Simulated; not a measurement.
# CH2O2: taking an electron away

Aim: the vertical ionisation energy of CH2O2, as cation minus neutral at the neutral's geometry, on several levels, and how well −ε(HOMO) stands in for it.

Computed with an electronic-structure code, Gaussian basis. Level: unrestricted cation, the program's frozen cores in correlated methods.

The runs, in order: UKS PBE-D4/def2-TZVPP; UKS r2SCAN-D4/def2-TZVPP; UKS PBE0-D4/def2-TZVPP; UKS B3LYP-D4/def2-TZVPP; UKS wB97X-V/def2-TZVPP; UKS wB97M-V/def2-TZVPP; UKS B2PLYP/def2-TZVPP; UHF-CCSD(T)/def2-TZVPP; UHF-MP2/def2-QZVPP; extrapolation to the limit; then −ε(HOMO) from the neutral's earlier runs with LDA (SPW92), PBE-D4, revPBE-D4, BLYP-D4, r2SCAN-D4, B97M-V, PBE0-D4, B3LYP-D4, r2SCANh-D4, r2SCAN0-D4, HSE06-D4, BHLYP-D4, CAM-B3LYP-D4, LC-ωPBE, ωB97X-V, ωB97M-V.

### Step 1. The geometry

The geometry comes from an earlier relaxation with PBE0-D4 in a triple-zeta def2 set; it is a stationary point.

SMILES `O=CO`, 5 atoms, charge 0, spin multiplicity 1.

Atoms are counted from 1 here; the program's logs count them from 0.

Bond lengths: O1–C2 1.194 Å, C2–O3 1.335 Å, C2–H4 1.099 Å, O3–H5 0.969 Å. Angles: O1–C2–O3 125.1°, O1–C2–H4 125.1°, O3–C2–H4 109.8°, C2–O3–H5 107.3°.

### Step 2. Cation, UKS PBE-D4/def2-TZVPP

in.yaml

```yaml
crystal:
  periodic: [false, false, false]
  atoms:
    - {symbol: O, position_ang: [-0.375974, -0.440963, 1.197186]}
    - {symbol: C, position_ang: [-0.220940, -0.361846, 0.015767]}
    - {symbol: O, position_ang: [0.466510, 0.598758, -0.606537]}
    - {symbol: H, position_ang: [-0.622862, -1.069161, -0.723226]}
    - {symbol: H, position_ang: [0.803166, 1.199612, 0.075309]}
basis:
  gaussian: {orbitals: def2-TZVPP}
total_charge: 1
magnetization: {spin_polarized: true, initial_magnetization: 1}
hamiltonian: {xc: pbe, dispersion: d4}
```

The run is started by

```
> dft run in.yaml --threads 2 --pin off --events-out ev --progress --plain --max-ram 4352MiB
```

After this run come: Cation, UKS r2SCAN-D4/def2-TZVPP; Cation, UKS PBE0-D4/def2-TZVPP; Cation, UKS B3LYP-D4/def2-TZVPP; Cation, UKS wB97X-V/def2-TZVPP; Cation, UKS wB97M-V/def2-TZVPP; Cation, UKS B2PLYP (frozen core)/def2-TZVPP; Cation, UHF-CCSD(T)/def2-TZVPP; Cation, UHF-MP2/def2-QZVPP.

Before running them: what should the planned runs give, taken together? Wanted: ionisation energy, CCSD(T)/CBS; nearest functional by difference; nearest −ε(HOMO); −ε(HOMO) of PBE; T1 of the cation.

As calculated:

```
                        quantity               value
  ionisation energy, CCSD(T)/CBS            11.64 eV
nearest functional by difference   B2PLYP (-0.18 eV)
                nearest −ε(HOMO)  LC-ωPBE (-0.25 eV)
                 −ε(HOMO) of PBE             6.86 eV
                T1 of the cation               0.026
```

In words: Energy differences with functionals land within 0.41 eV of the reference. −ε(HOMO) of PBE misses by 4.8 eV, since self-interaction lifts the level. Among orbital estimates LC-ωPBE comes nearest. Hartree-Fock falls 1.65 eV short, as the neutral has more correlation energy than the cation. The cation may have settled in a state other than its lowest; no search over hole states beyond the program's own was made.

**Sources of the measured values.**

The thermochemical, structural and electrical data below are compiled values for the gas; the vibrational bands come from ices.

The formation enthalpy from the elements at 298 K is −378.6 kJ/mol [1], and another reference work gives a standard gas-phase value of −378.7 kJ/mol [3]. At 0 K the values are −371.6 kJ/mol [1] and −371.4 kJ/mol [2]. The 0 K pair is the simpler target, but a static atomisation energy must first be lowered by the molecule's zero-point energy, roughly 90 kJ/mol. A compiled atomisation enthalpy of 481.4 kcal/mol [11] rests on an old heat of formation and lies about 4 kcal/mol below the modern 298 K value, so it should not serve as a benchmark.

The proton affinity is 742.0 kJ/mol [7]; the carbonyl oxygen is the favoured site of protonation. The first ionisation energy is 11.33 eV [4], which matches the known adiabatic threshold; a vertical calculation should come out higher.

The dipole moment is 1.41 D [10]. This is the size known for the more stable conformer, whose hydroxyl hydrogen points towards the carbonyl oxygen. The other conformer has a dipole more than twice as large, so the conformer must be checked before comparing.

Rotational spectroscopy gives A = 77512.23 MHz, B = 12055.1 MHz and C = 10416.15 MHz in the A-reduction [6]. A separate ground-state value, A₀ = 2.58548 cm⁻¹ [5], agrees with the first of these to within about 2 MHz.

An older structure, derived from the spectra of several isotopic species, has bond lengths of 1.202 Å for C=O, 1.343 Å for C–O, 1.097 Å for C–H and 0.972 Å for O–H [5]. The angles are 124.9° for O–C=O, 124.1° for H–C=O and 106.3° for C–O–H [5]. Disagreements of a few thousandths of an ångström with a computed equilibrium geometry carry little weight.

The vibrational bands are a guide to assignment rather than a test of free-molecule frequencies. In CO or CO₂ ice containing about 10% HCOOH, infrared transmission shows a C–O stretch at 1154 cm⁻¹, assigned to the monomer and strongest in CO₂ [8]. In a 1:1 ice with water at 15 K, the C–O stretch is placed at 1211 cm⁻¹ [9]. The first is the closer to the free molecule, where this mode lies near 1100 cm⁻¹; hydrogen bonding to water probably accounts for much of the difference.

The same water ice gives the C=O stretch at 1685 cm⁻¹, the C–H stretch at 2932 cm⁻¹ and a C–H bend at 1067 cm⁻¹ [9]. The C=O band overlaps the water bend and lies well below its usual gas-phase position, by roughly 90 cm⁻¹. A further band at 1380 cm⁻¹ is labelled an OH/CH stretch [9], though at that wavenumber it can only be a bending mode.

Sources

[1] a printed reference work, on atmospheric reaction rates and gas-phase formation enthalpies
[2] a printed reference work, on standard thermodynamic properties of substances
[3] a printed reference work, on standard thermodynamic properties of chemical substances
[4] a printed reference work, on gas-phase proton affinities and ionisation energies
[5] a printed reference work, on rotational constants and structures of polyatomic molecules
[6] a printed reference work, on rotational and centrifugal distortion constants of asymmetric rotors
[7] a printed reference work, on gas-phase proton affinities of small molecules
[8] "Infrared spectroscopy of HCOOH in interstellar ice analogues" (2007, arXiv:0705.0002)
[9] "Processing of formic acid-containing ice by heavy and energetic cosmic ray analogues" (2014, arXiv:1411.1991)
[10] a printed reference work, on gas-phase electric dipole moments of small molecules
[11] a printed reference work, on atomization energies and formation heats of organic molecules

Run times: 27 of the runs behind this (inputs of 5 atoms) took 0.82 to 45 s of wall time each (median 2.6 s), on 2 threads of AMD EPYC. Of these: revPBE-D4/def2-TZVPP single point, 1.1 s; PBE0-D4/def2-TZVPP single point, 1.6 s; r2SCAN-D4/def2-TZVPP single point, 2.3 s; wB97X-V/def2-TZVPP single point, 3.2 s; wB97X-V/def2-TZVPP, 6.5 s; CCSD(T)/def2-TZVPP, 45 s. This isn't a like-for-like benchmark. The hosts were shared with other jobs. The program was a development build.
